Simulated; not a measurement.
# InP: one candidate of a structure search

Aim: relax a trial structure of InP and see where it ends.

The COD entry's cell or inner coordinates are ideal or old and differ from later refinements, so a difference from it is no clean test against experiment.

Method: DFT PBE, scalar-relativistic, plane waves, PAW.

**Measured values to compare with.**

A printed reference work, data compilation reports, for a bulk crystal of InP at 291.15 K: lattice constant a 5.86875 Å.

The results are compared with them further down.

### 1 Starting point

It takes space group F-43m (No. 216, cubic). The conventional cell has a = 5.861 Å, b = 5.861 Å, c = 5.861 Å, α = 90.00°, β = 90.00°, γ = 90.00°. In (site symmetry -43m) is surrounded by 4 P at 2.54 Å. P (site symmetry -43m) is surrounded by 4 In at 2.54 Å.

Structure file:

```
CELL_PARAMETERS angstrom
0.00000 2.93050 2.93050
2.93050 0.00000 2.93050
2.93050 2.93050 0.00000
ATOMIC_POSITIONS crystal
In 0.00000 0.00000 0.00000
P 0.25000 0.25000 0.25000
```

The start is a polymorph listed in a database, not an invented cell.

### 2 Probe: one point on a coarse mesh

Contents of input.yaml:

```yaml
crystal:
  lattice:
    - [0.0, 2.93050003, 2.93050003]
    - [2.93050003, 0.0, 2.93050003]
    - [2.93050003, 2.93050003, 0.0]
  atoms:
    - { symbol: In, position: [0.0, 0.0, 0.0] }
    - { symbol: P, position: [0.25, 0.25, 0.25] }
basis:
  ecutwfc: 420
kpoints:
  mp_grid: { grid: [6, 6, 6] }
hamiltonian:
  xc: pbe
scf:
  occupations: { method: gaussian, width: 0.1 }
  lower_state_search: "off"
output:
  forces: true
  stress: true
  eigenvalues: true
```

Run with:

```console
dft run input.yaml --threads 1 --pin off --max-ram 2560MiB --backend cpu --events-out ev --progress --plain --runs-dir out
```

The program printed (excerpt; [...] marks lines left out):

```text
[...]
SCF converged after 6 iterations
Free energy (F): -6353.970341 eV
[...]
E sigma→0 (E₀):  -6353.970341 eV
Fermi energy:    7.366613 eV
[...]
--- Forces (eV/Å), atoms counted from 1 ---
  atom   1  In     0.00000000    -0.00000000     0.00000000
  atom   2  P     -0.00000000     0.00000000     0.00000000
[...]
--- Stress (GPa, compression-positive) ---
        3.336362       0.000000      -0.000000
        0.000000       3.336362       0.000000
       -0.000000       0.000000       3.336362
  P = ⅓ Tr σ = 3.3364 GPa (33.364 kbar)
--- Band table (eV; the first three rows and the last of 16) ---
  k-point 0: bands = ["-7.1915", "-7.1915", "-7.1915", "-7.0396", "-7.0396", "-4.5151", "7.0025", "7.0025", "7.0025", "7.7159", "11.0876", "11.0876", "11.0876"]
[...]
```

Run time: 1 s. Hardware: 1 thread of AMD EPYC 7R43 (Zen 3), shared host; peak memory 0.34 GiB.

Read-out: pressure 3.3 GPa, largest force 0.00 eV/Å, gap on this mesh 0.71 eV. The relaxation goes to the converged mesh at once.

### 3 Final relaxation

Contents of input.yaml:

```yaml
crystal:
  lattice:
    - [0.0, 2.93050003, 2.93050003]
    - [2.93050003, 0.0, 2.93050003]
    - [2.93050003, 2.93050003, 0.0]
  atoms:
    - { symbol: In, position: [0.0, 0.0, 0.0] }
    - { symbol: P, position: [0.25, 0.25, 0.25] }
basis:
  ecutwfc: 420
kpoints:
  mp_grid: { grid: [8, 8, 8] }
hamiltonian:
  xc: pbe
scf:
  occupations: { method: gaussian, width: 0.02 }
output:
  forces: true
  stress: true
  eigenvalues: true
  write_density: true
  write_potential: true
  elf: true
  volumetric_format: npy
relax:
  adjacent_minimum: "off"
  f_tol: 0.01
  max_steps: 80
  cell: { stress_tol: 0.05 }
```

Run with:

```console
dft run input.yaml --threads 1 --pin off --max-ram 2560MiB --backend cpu --events-out ev --progress --plain --runs-dir out
```

The program printed:

```text
Warning: RAYON_NUM_THREADS=1 ignored (pool sized by the plan → 1); use --threads N
Engine: dft, x86_64-unknown-linux-gnu
Pseudopotentials: kind: paw
Pseudopotential: In, paw, valence charge 13, recommended cutoff 420 eV (normal), In.paw
Pseudopotential: P, paw, valence charge 5, recommended cutoff 420 eV (normal), P.paw
Functional definition: PBE
  parameter kappa = 0.804
  parameter beta = 0.06672455060314922
  exchange = pbe_x(kappa = kappa, mu = beta*pi^2/3)
  correlation = pbe_c(beta = beta)
Crystal: 2 atoms, lattice volume = 50.333 Å³
Basis set: ecut = 420 eV, 941 PW (Γ), exchange–correlation on 60×60×60 points (8 copies of the dense FFT grid, shifted against one another)
Bands: 13, of which v1, the nominal top of the filled ones, is band 9 counted from 1 (8 counted from 0)
Symmetry: 24 space group operations
Space group: F-43m (ITA 216), of the structure as read, at distance tolerance 3.7e-5 Å
k-points: 29 of 512 (time reversal used)
Non-local potential: In, projectors of the file, l = 0: 2, l = 1: 2, l = 2: 2, l = 3: 2
Non-local potential: P, projectors of the file, l = 0: 2, l = 1: 2, l = 2: 2
PAW form: soft (Blöchl's): semilocal exchange-correlation on the pseudo side does not see the compensation charge
PAW one-centre angular grid: In, 590 points (default); XC on 64 Gauss nodes
PAW one-centre angular grid: P, 110 points (default); XC on 64 Gauss nodes
Initial density: superposition of atomic densities (neutral atoms: chi_scale 0, normalization atom), corrected by the library's trained network
Initial wavefunctions: pseudopotential atomic-orbital guess
Functional: x = pbe(κ = 0.804, μ = 0.2195149727645171), c = pbe(β = 0.06672455060314922)
SCF iter   1: F=—  HF=-6353.983259 eV  |F-HF|=—  |Δ(HF+E_count)|=         —  Δρ=1.96e-3  dr2=4.07e-3  ethr=1.77e-3  ⟨swp⟩=6.6  Hψ=2607  notcnv=0
preconditioner: auto → none  [insulator: Δε(μ)=0.702 eV  Ē_g=14.748 eV  σ=0.020 eV  W_gap=1.00  n_scr=14 (ndim 8)  ℏωp=22.2 eV  f_vac=0.021  D(μ)=0.00/eV (n_scr^D=0)  ε∞_Penn≈3.3]
SCF iter   2: F=—  HF=-6353.981164 eV  |F-HF|=—  |Δ(HF+E_count)|=   2.09e-3  Δρ=1.20e-3  dr2=7.25e-4  ethr=2.26e-5  ⟨swp⟩=3.0  Hψ=1084  notcnv=0
SCF iter   3: F=—  HF=-6353.980961 eV  |F-HF|=—  |Δ(HF+E_count)|=   2.03e-4  Δρ=3.61e-4  dr2=6.58e-5  ethr=4.03e-6  ⟨swp⟩=2.0  Hψ=647  notcnv=0
SCF iter   4: F=—  HF=-6353.981006 eV  |F-HF|=—  |Δ(HF+E_count)|=   4.48e-5  Δρ=1.19e-4  dr2=5.46e-6  ethr=3.65e-7  ⟨swp⟩=2.0  Hψ=646  notcnv=0
SCF iter   5: F=—  HF=-6353.981008 eV  |F-HF|=—  |Δ(HF+E_count)|=   1.86e-6  Δρ=6.54e-5  dr2=2.01e-6  ethr=3.03e-8  ⟨swp⟩=2.0  Hψ=638  notcnv=0
SCF iter   6: F=-6353.981007 eV  HF=-6353.981007 eV  |F-HF|=3.18e-8  |Δ(HF+E_count)|=   4.50e-7  Δρ=1.16e-5  dr2=5.94e-8  ethr=5.56e-10  ⟨swp⟩=11.0  Hψ=3586  notcnv=0
SCF 1 converged in 6 iterations: F = -6353.981007 eV  dr2 = 5.94e-8
relax step   1: F+E_penalty+E_count = -6353.98100715 eV  Δ(F+E_penalty+E_count) = +0.000e0 eV  max|allowed force component| = 2.683e-16 eV/Å  Δτ_max = 0.0000 Å  P = +3.336 GPa  Ω = 50.333 Å³  (6 SCF iters, dr2 threshold 1.00e-7 eV, accepted)
Crystal: 2 atoms, lattice volume = 53.207 Å³
Basis set: ecut = 420 eV, 1037 PW (Γ), exchange–correlation on 60×60×60 points (8 copies of the dense FFT grid, shifted against one another)
Initial density: handed on by an earlier stage of this run
Initial wavefunctions: those handed on with the density
iter 1 solved again at ethr=3.44e-5 eV; its pass at ethr=3.10e-3 eV (dr2=6.20e-3 eV) is discarded
SCF iter   1: F=—  HF=-6354.006809 eV  |F-HF|=—  |Δ(HF+E_count)|=         —  Δρ=2.44e-3  dr2=6.12e-3  ethr=3.44e-5  ⟨swp⟩=2.0  Hψ=3001  notcnv=0
preconditioner: auto → none  [insulator: Δε(μ)=0.394 eV  Ē_g=14.526 eV  σ=0.020 eV  W_gap=1.00  n_scr=14 (ndim 8)  ℏωp=21.6 eV  f_vac=0.030  D(μ)=0.00/eV (n_scr^D=0)  ε∞_Penn≈3.2]
SCF iter   2: F=—  HF=-6354.005457 eV  |F-HF|=—  |Δ(HF+E_count)|=   1.35e-3  Δρ=9.14e-4  dr2=4.79e-4  ethr=3.40e-5  ⟨swp⟩=2.2  Hψ=609  notcnv=0
SCF iter   3: F=—  HF=-6354.005475 eV  |F-HF|=—  |Δ(HF+E_count)|=   1.85e-5  Δρ=3.97e-4  dr2=8.63e-5  ethr=2.66e-6  ⟨swp⟩=3.0  Hψ=659  notcnv=0
SCF iter   4: F=—  HF=-6354.005521 eV  |F-HF|=—  |Δ(HF+E_count)|=   4.59e-5  Δρ=2.07e-4  dr2=2.32e-5  ethr=4.79e-7  ⟨swp⟩=2.9  Hψ=660  notcnv=0
SCF iter   5: F=—  HF=-6354.005528 eV  |F-HF|=—  |Δ(HF+E_count)|=   6.62e-6  Δρ=4.60e-5  dr2=1.15e-6  ethr=1.29e-7  ⟨swp⟩=3.0  Hψ=671  notcnv=0
SCF iter   6: F=-6354.005528 eV  HF=-6354.005528 eV  |F-HF|=9.45e-9  |Δ(HF+E_count)|=   9.34e-7  Δρ=4.74e-6  dr2=1.71e-8  ethr=1.11e-9  ⟨swp⟩=12.1  Hψ=3173  notcnv=0
SCF 2 converged in 6 iterations: F = -6354.005528 eV  dr2 = 1.71e-8
relax step   2: F+E_penalty+E_count = -6354.00552846 eV  Δ(F+E_penalty+E_count) = -2.452e-2 eV  max|allowed force component| = 8.095e-17 eV/Å  Δτ_max = 0.0000 Å  P = -0.338 GPa  Ω = 53.207 Å³  energy of the carried Pulay correction = -6.762e-4 eV  (6 SCF iters, dr2 threshold 2.00e-7 eV, accepted)
Crystal: 2 atoms, lattice volume = 52.929 Å³
iter 1 solved again at ethr=2.58e-7 eV; its pass at ethr=3.10e-3 eV (dr2=4.64e-5 eV) is discarded
SCF iter   1: F=—  HF=-6354.005922 eV  |F-HF|=—  |Δ(HF+E_count)|=         —  Δρ=2.20e-4  dr2=4.87e-5  ethr=2.58e-7  ⟨swp⟩=2.9  Hψ=2770  notcnv=0
preconditioner: auto → none  [insulator: Δε(μ)=0.442 eV  Ē_g=14.531 eV  σ=0.020 eV  W_gap=1.00  n_scr=14 (ndim 8)  ℏωp=21.7 eV  f_vac=0.019  D(μ)=0.00/eV (n_scr^D=0)  ε∞_Penn≈3.2]
SCF iter   2: F=—  HF=-6354.005912 eV  |F-HF|=—  |Δ(HF+E_count)|=   9.90e-6  Δρ=8.27e-5  dr2=3.80e-6  ethr=2.58e-7  ⟨swp⟩=2.0  Hψ=486  notcnv=0
SCF iter   3: F=—  HF=-6354.005912 eV  |F-HF|=—  |Δ(HF+E_count)|=   4.11e-8  Δρ=3.54e-5  dr2=6.58e-7  ethr=2.11e-8  ⟨swp⟩=3.0  Hψ=664  notcnv=0
SCF iter   4: F=-6354.005912 eV  HF=-6354.005912 eV  |F-HF|=1.11e-8  |Δ(HF+E_count)|=   2.79e-7  Δρ=1.84e-5  dr2=1.76e-7  ethr=1.11e-9  ⟨swp⟩=10.5  Hψ=2954  notcnv=0
SCF 3 converged in 4 iterations: F = -6354.005912 eV  dr2 = 1.76e-7
relax step   3: F+E_penalty+E_count = -6354.00591215 eV  Δ(F+E_penalty+E_count) = -3.837e-4 eV  max|allowed force component| = 3.469e-17 eV/Å  Δτ_max = 0.0000 Å  P = -0.030 GPa  Ω = 52.929 Å³  energy of the carried Pulay correction = -6.124e-4 eV  (4 SCF iters, dr2 threshold 2.00e-7 eV, accepted)
Initial wavefunctions: pseudopotential atomic-orbital guess (no wavefunctions were taken with the density)
iter 1 solved again at ethr=1.11e-6 eV; its pass at ethr=3.10e-3 eV (dr2=1.99e-4 eV) is discarded
SCF iter   1: F=—  HF=-6354.006542 eV  |F-HF|=—  |Δ(HF+E_count)|=         —  Δρ=7.61e-5  dr2=6.21e-7  ethr=1.11e-6  ⟨swp⟩=3.3  Hψ=3563  notcnv=0
eigensolver tolerance schedule: the retry pair's looser diagonalisation over-reported the residual by 319.86 of it (diagonalisation noise at 0.13 of the residual, at the tolerance the schedule requests for it); recorded, not acted on — ethr = c·dr2/N_el stays at c = 1.0e-1
preconditioner: auto → none  [insulator: Δε(μ)=0.440 eV  Ē_g=14.532 eV  σ=0.020 eV  W_gap=1.00  n_scr=14 (ndim 8)  ℏωp=21.7 eV  f_vac=0.019  D(μ)=0.00/eV (n_scr^D=0)  ε∞_Penn≈3.2]
SCF iter   2: F=—  HF=-6354.006545 eV  |F-HF|=—  |Δ(HF+E_count)|=   3.46e-6  Δρ=3.49e-5  dr2=1.48e-7  ethr=3.45e-9  ⟨swp⟩=2.3  Hψ=633  notcnv=0
SCF iter   3: F=—  HF=-6354.006546 eV  |F-HF|=—  |Δ(HF+E_count)|=   7.23e-7  Δρ=9.26e-6  dr2=2.56e-8  ethr=8.21e-10  ⟨swp⟩=2.8  Hψ=656  notcnv=0
SCF iter   4: F=—  HF=-6354.006546 eV  |F-HF|=—  |Δ(HF+E_count)|=   2.60e-8  Δρ=1.81e-6  dr2=8.66e-10  ethr=1.42e-10  ⟨swp⟩=2.0  Hψ=638  notcnv=0
SCF iter   5: F=—  HF=-6354.006546 eV  |F-HF|=—  |Δ(HF+E_count)|=   1.41e-9  Δρ=5.46e-7  dr2=6.70e-11  ethr=4.81e-12  ⟨swp⟩=2.2  Hψ=508  notcnv=0
SCF iter   6: F=-6354.006546 eV  HF=-6354.006546 eV  |F-HF|=3.64e-12  |Δ(HF+E_count)|=  1.40e-10  Δρ=1.09e-7  dr2=3.25e-12  ethr=1.00e-12  ⟨swp⟩=7.9  Hψ=2044  notcnv=0
SCF 4 converged in 6 iterations: F = -6354.006546 eV  dr2 = 3.25e-12
relax step   4: F+E_penalty+E_count = -6354.00654624 eV  Δ(F+E_penalty+E_count) = -6.341e-4 eV  max|allowed force component| = 8.327e-17 eV/Å  Δτ_max = 0.0000 Å  P = -0.029 GPa  Ω = 52.929 Å³  stress off target by 2.86e-2 GPa  SCF on the basis re-selected at this cell (its energy is not comparable with the rows above)  (6 SCF iters)
basis re-selected at this cell: Δ(F+E_penalty+E_count) = -6.341e-4 eV, ΔP = +0.001 GPa vs the last step (what re-selecting the basis moved, of the pressure what is left beyond the Pulay correction that the steps carried, after the strain that the cell walked since its last selection, with what the two solves' SCF thresholds leave and, on support functions, any second-order correction that the steps lacked; it is no measure of the basis error at this ecutwfc). This SCF's stress stands 2.86e-2 GPa from its target on what of the cell is left free (relax.cell.stress_tol is 5.00e-2 GPa) and its largest allowed force component is 8.33e-17 eV/Å (relax.f_tol is 1.00e-2 eV/Å): within both
SCF converged after 6 iterations
Free energy (F): -6354.006546 eV
Harris-Foulkes:  -6354.006546 eV  (|F-HF|=3.64e-12)
Internal energy: -6354.006546 eV  (E = F + TS)
E sigma→0 (E₀):  -6354.006546 eV
Fermi energy:    6.595966 eV
--- Per-component energies (eV) ---
  E_band       = -61.237787
  E_kinetic    = 312.196014
  E_local      = -1428.476523  (includes V_loc(G=0)·N_el)
  E_nonlocal   = 401.288701
  E_hartree    = 562.535963
  E_xc         = -275.995901
  E_vxc        = -159.057279  (∫ρ·V_xc dr)
  E_paw        = -4725.137189  (= ΣΔE_a)
  E_vpaw       = -312.260612  (= ΣTr[D̂ρ^β])
  E_aug_tail   = 0.000028  (compensation charges beyond the density's cutoff)
  E_ewald      = -1200.417640
  E_smearing   = -0.000000  (= −TS)
  E_closure    = -0.000000  (closes the sum)
  Σ components = -6354.006546   (vs F -6354.006546, Δ=0.00e0)
--- Forces (eV/Å), atoms counted from 1 ---
  atom   1  In     0.00000000    -0.00000000    -0.00000000
  atom   2  P     -0.00000000     0.00000000     0.00000000
  max |Σ_I F_I| component: 6.48e-17 eV/Å
--- Stress (GPa, compression-positive) ---
       -0.028566      -0.000000      -0.000000
       -0.000000      -0.028566       0.000000
       -0.000000       0.000000      -0.028566
  P = ⅓ Tr σ = -0.0286 GPa (-0.286 kbar)
--- Band table (eV; the first three rows and the last of 29) ---
  k-point 0: bands = ["-7.7206", "-7.7206", "-7.7206", "-7.5921", "-7.5921", "-4.8092", "6.3753", "6.3753", "6.3753", "6.8157", "10.4616", "10.4616", "10.4616"]
  k-point 1: bands = ["-7.7357", "-7.7143", "-7.7143", "-7.5920", "-7.5920", "-4.6448", "4.8250", "6.2048", "6.2048", "7.8331", "10.5752", "10.7212", "10.7212"]
  k-point 2: bands = ["-7.7708", "-7.7010", "-7.7010", "-7.5898", "-7.5898", "-4.1868", "3.0280", "5.8614", "5.8614", "8.0272", "11.1288", "11.1288", "11.5539"]
  k-point 28: bands = ["-7.8470", "-7.6703", "-7.6394", "-7.6088", "-7.5792", "-2.5854", "0.9770", "3.6286", "3.6840", "10.5497", "10.6609", "11.8171", "12.5808"]
--- Relaxed structure (3 steps of the walk, 3 accepted, 1 SCFs on fresh bases) ---
  F+E_penalty+E_count = -6354.00654624 eV   max|allowed force component| = 8.327e-17 eV/Å   (the final SCF, on the basis selected at the relaxed cell)
  cell:  # Å, volume = 52.9290 Å³
    - [-4.55398875440043e-34, 2.98003421069858, 2.98003421069858]
    - [2.98003421069858, 1.0881803897752642e-32, 2.98003421069858]
    - [2.98003421069858, 2.98003421069858, 8.840470477073847e-33]
  atoms:
    - { symbol: In, position: [-1.6827104855690734e-33, 1.868917667047832e-33, 1.7237855991305645e-33] }
    - { symbol: P, position: [0.25, 0.25, 0.25] }
```

Run time: 7.9 s. Hardware: 1 thread of AMD EPYC 7R43 (Zen 3), shared host; peak memory 0.4 GiB.

The steps of the relaxation:

| step | E - E(step 1) (eV/cell) | largest force component (eV/Å) | pressure (GPa) | volume (Å³) |
| --- | --- | --- | --- | --- |
| 1 | 0.0000 | 0.0000 | 3.34 | 50.33 |
| 2 | -0.0245 | 0.0000 | -0.34 | 53.21 |
| 3 | -0.0249 | 0.0000 | -0.03 | 52.93 |
| 4 | -0.0255 | 0.0000 | -0.03 | 52.93 |

Step 1 is the start. Step 4 repeats the geometry before it on a plane-wave basis chosen anew for that cell, so its energy need not be comparable with the rows above.

Lengths and angles in the start's conventional setting:

|  | before | after | change |
| --- | --- | --- | --- |
| a (Å) | 5.861 | 5.960 | +1.7 % |
| b (Å) | 5.861 | 5.960 | +1.7 % |
| c (Å) | 5.861 | 5.960 | +1.7 % |
| volume (Å³/atom) | 25.17 | 26.46 | +5.2 % |
| shortest distance (Å) | 2.538 | 2.581 | +1.7 % |
| space group (0.01 Å) | F-43m | F-43m | same |

Forces and stress were held to the start's 24 operations: a distortion of lower symmetry was not tested.

Axes a, b and c in the maps are those of this run's conventional cell (a, b, c = 5.960, 5.960, 5.960 Å).

Density in a lattice plane of the grid's cell (edges 5.96 and 5.96 Å, at 0.000 of the third edge), which holds In.

Ten even steps from '0' (0.01 e/Å³) to '9' (13.08 e/Å³):
```
652000000000000000000025
221000000000000000000012
000000000000000000000000
000000000000000000000000
000000000000000000000000
000000000000000000000000
000000000000000000000000
000000000012221000000000
000000000025652000000000
000000000137973100000000
000000000025652000000000
000000000012221000000000
000000000000000000000000
000000000000000000000000
000000000000000000000000
000000000000000000000000
000000000000000000000000
221000000000000000000012
652000000000000000000025
973100000000000000000137
```
Columns run along the first of these edges and rows up along the second, over one cell in 24 and 20 even steps from the bottom left corner. Atoms in the plane (fractional): In at (0.00, 0.00), In at (0.50, 0.50).

ELF in the same plane.

Ten even steps from '0' (0.00) to '9' (0.50):
```
002544421000000012444520
234445543100000134554443
444457765311011356775444
444679987532223578997644
345689998654345689998654
223578997644444679987532
011356775444444457765311
000134554443234445543100
000012444520002544421000
000012344410001444321000
000012444520002544421000
000134554443234445543100
011356775444444457765311
223578997644444679987532
345689998654345689998654
444679987532223578997644
444457765311011356775444
234445543100000134554443
002544421000000012444520
001444321000000012344410
```
Columns run along the first of these edges and rows up along the second, over one cell in 24 and 20 even steps from the bottom left corner. Atoms in the plane (fractional): In at (0.00, 0.00), In at (0.50, 0.50).

Both are smooth fields of the valence electrons: close to the nuclei they are not physical.

Outside the cores ELF peaks at 0.90 on the P–In line, 0.9 Å from P; 0.89 in the shell around P, 0.8 Å from P.

### 4 Second relaxation, mesh chosen anew

Contents of input.yaml:

```yaml
crystal:
  lattice:
    - [0.0, 2.9800342107, 2.9800342107]
    - [2.9800342107, 0.0, 2.9800342107]
    - [2.9800342107, 2.9800342107, 0.0]
  atoms:
    - { symbol: In, position: [0.0, 0.0, 0.0] }
    - { symbol: P, position: [0.25, 0.25, 0.25] }
basis:
  ecutwfc: 420
kpoints:
  mp_grid: { grid: [10, 10, 10] }
hamiltonian:
  xc: pbe
scf:
  occupations: { method: gaussian, width: 0.02 }
output:
  forces: true
  stress: true
  eigenvalues: true
relax:
  adjacent_minimum: "off"
  f_tol: 0.01
  max_steps: 80
  cell: { stress_tol: 0.05 }
```

Run with:

```console
dft run input.yaml --threads 1 --pin off --max-ram 2560MiB --backend cpu --events-out ev --progress --plain --runs-dir out
```

The program printed (excerpt; [...] marks lines left out):

```text
Warning: RAYON_NUM_THREADS=1 ignored (pool sized by the plan → 1); use --threads N
[...]
[... 4 set-up lines as earlier in the session ...]
[...]
Crystal: 2 atoms, lattice volume = 52.929 Å³
Basis set: ecut = 420 eV, 1037 PW (Γ), exchange–correlation on 60×60×60 points (8 copies of the dense FFT grid, shifted against one another)
Bands: 13, of which v1, the nominal top of the filled ones, is band 9 counted from 1 (8 counted from 0)
[... 1 set-up line as earlier in the session ...]
Space group: F-43m (ITA 216), of the structure as read, at distance tolerance 3.8e-5 Å
k-points: 47 of 1000 (time reversal used)
[...]
--- Forces (eV/Å), atoms counted from 1 ---
  atom   1  In     0.00000000    -0.00000000     0.00000000
  atom   2  P     -0.00000000     0.00000000     0.00000000
[...]
--- Stress (GPa, compression-positive) ---
       -0.019631       0.000000      -0.000000
       -0.000000      -0.019631       0.000000
       -0.000000       0.000000      -0.019631
  P = ⅓ Tr σ = -0.0196 GPa (-0.196 kbar)
--- Band table (eV; the first three rows and the last of 47) ---
  k-point 0: bands = ["-7.7201", "-7.7201", "-7.7201", "-7.5915", "-7.5915", "-4.8104", "6.3740", "6.3740", "6.3740", "6.8149", "10.4612", "10.4612", "10.4612"]
[...]
--- Relaxed structure (1 steps of the walk, 1 accepted, 1 SCFs on fresh bases) ---
  F+E_penalty+E_count = -6354.00834099 eV   max|allowed force component| = 3.146e-16 eV/Å   (the final SCF, on the basis selected at the relaxed cell)
  cell:  # Å, volume = 52.9290 Å³
    - [0.0, 2.9800342107, 2.9800342107]
    - [2.9800342107, 0.0, 2.9800342107]
    - [2.9800342107, 2.9800342107, 0.0]
  atoms:
    - { symbol: In, position: [0.0, 0.0, 0.0] }
    - { symbol: P, position: [0.25, 0.25, 0.25] }
```

Run time: 6.3 s. Hardware: 1 thread of AMD EPYC 7R43 (Zen 3), shared host; peak memory 0.42 GiB.

Step by step:

| step | E - E(step 1) (eV/cell) | largest force component (eV/Å) | pressure (GPa) | volume (Å³) |
| --- | --- | --- | --- | --- |
| 1 | 0.0000 | 0.0000 | -0.02 | 52.93 |
| 2 | 0.0000 | 0.0000 | -0.02 | 52.93 |

Step 1 is the start. Step 2 repeats the geometry before it on a plane-wave basis chosen anew for that cell, so its energy need not be comparable with the rows above.

Lengths and angles in the start's conventional setting:

|  | before | after | change |
| --- | --- | --- | --- |
| a (Å) | 5.960 | 5.960 | 0.0 % |
| b (Å) | 5.960 | 5.960 | 0.0 % |
| c (Å) | 5.960 | 5.960 | 0.0 % |
| volume (Å³/atom) | 26.46 | 26.46 | 0.0 % |
| shortest distance (Å) | 2.581 | 2.581 | 0.0 % |
| space group (0.01 Å) | F-43m | F-43m | same |

The run keeps the 24 symmetry operations of the start, so it could not have lowered the symmetry.

### 5 Summary of results

| quantity | value |
| --- | --- |
| symmetry at the end (tolerance 0.02 Å) | space group F-43m (No. 216) |
| conventional cell | a = 5.960 Å, b = 5.960 Å, c = 5.960 Å, α = 90.00°, β = 90.00°, γ = 90.00° |
| volume | 26.46 Å³/atom |
| energy over the elements, black P | -0.24 eV/atom |
| gap on the mesh | 0.44 eV |

The space group F-43m (No. 216) is kept, and the volume per atom grows by 5.2 % from the first guess. It lies below the elements, which doesn't yet make it stable: competing phases were not computed in this session. No finished test with a distortion of lower symmetry is shown, so the end may be a saddle point. Measured lattice constant a of InP: 5.86875 Å (291.15 K; a printed reference work, data compilation). This calculation gives 5.960 Å (+1.6 %). That is the cell relaxed with PBE. The calculation is for a static lattice.
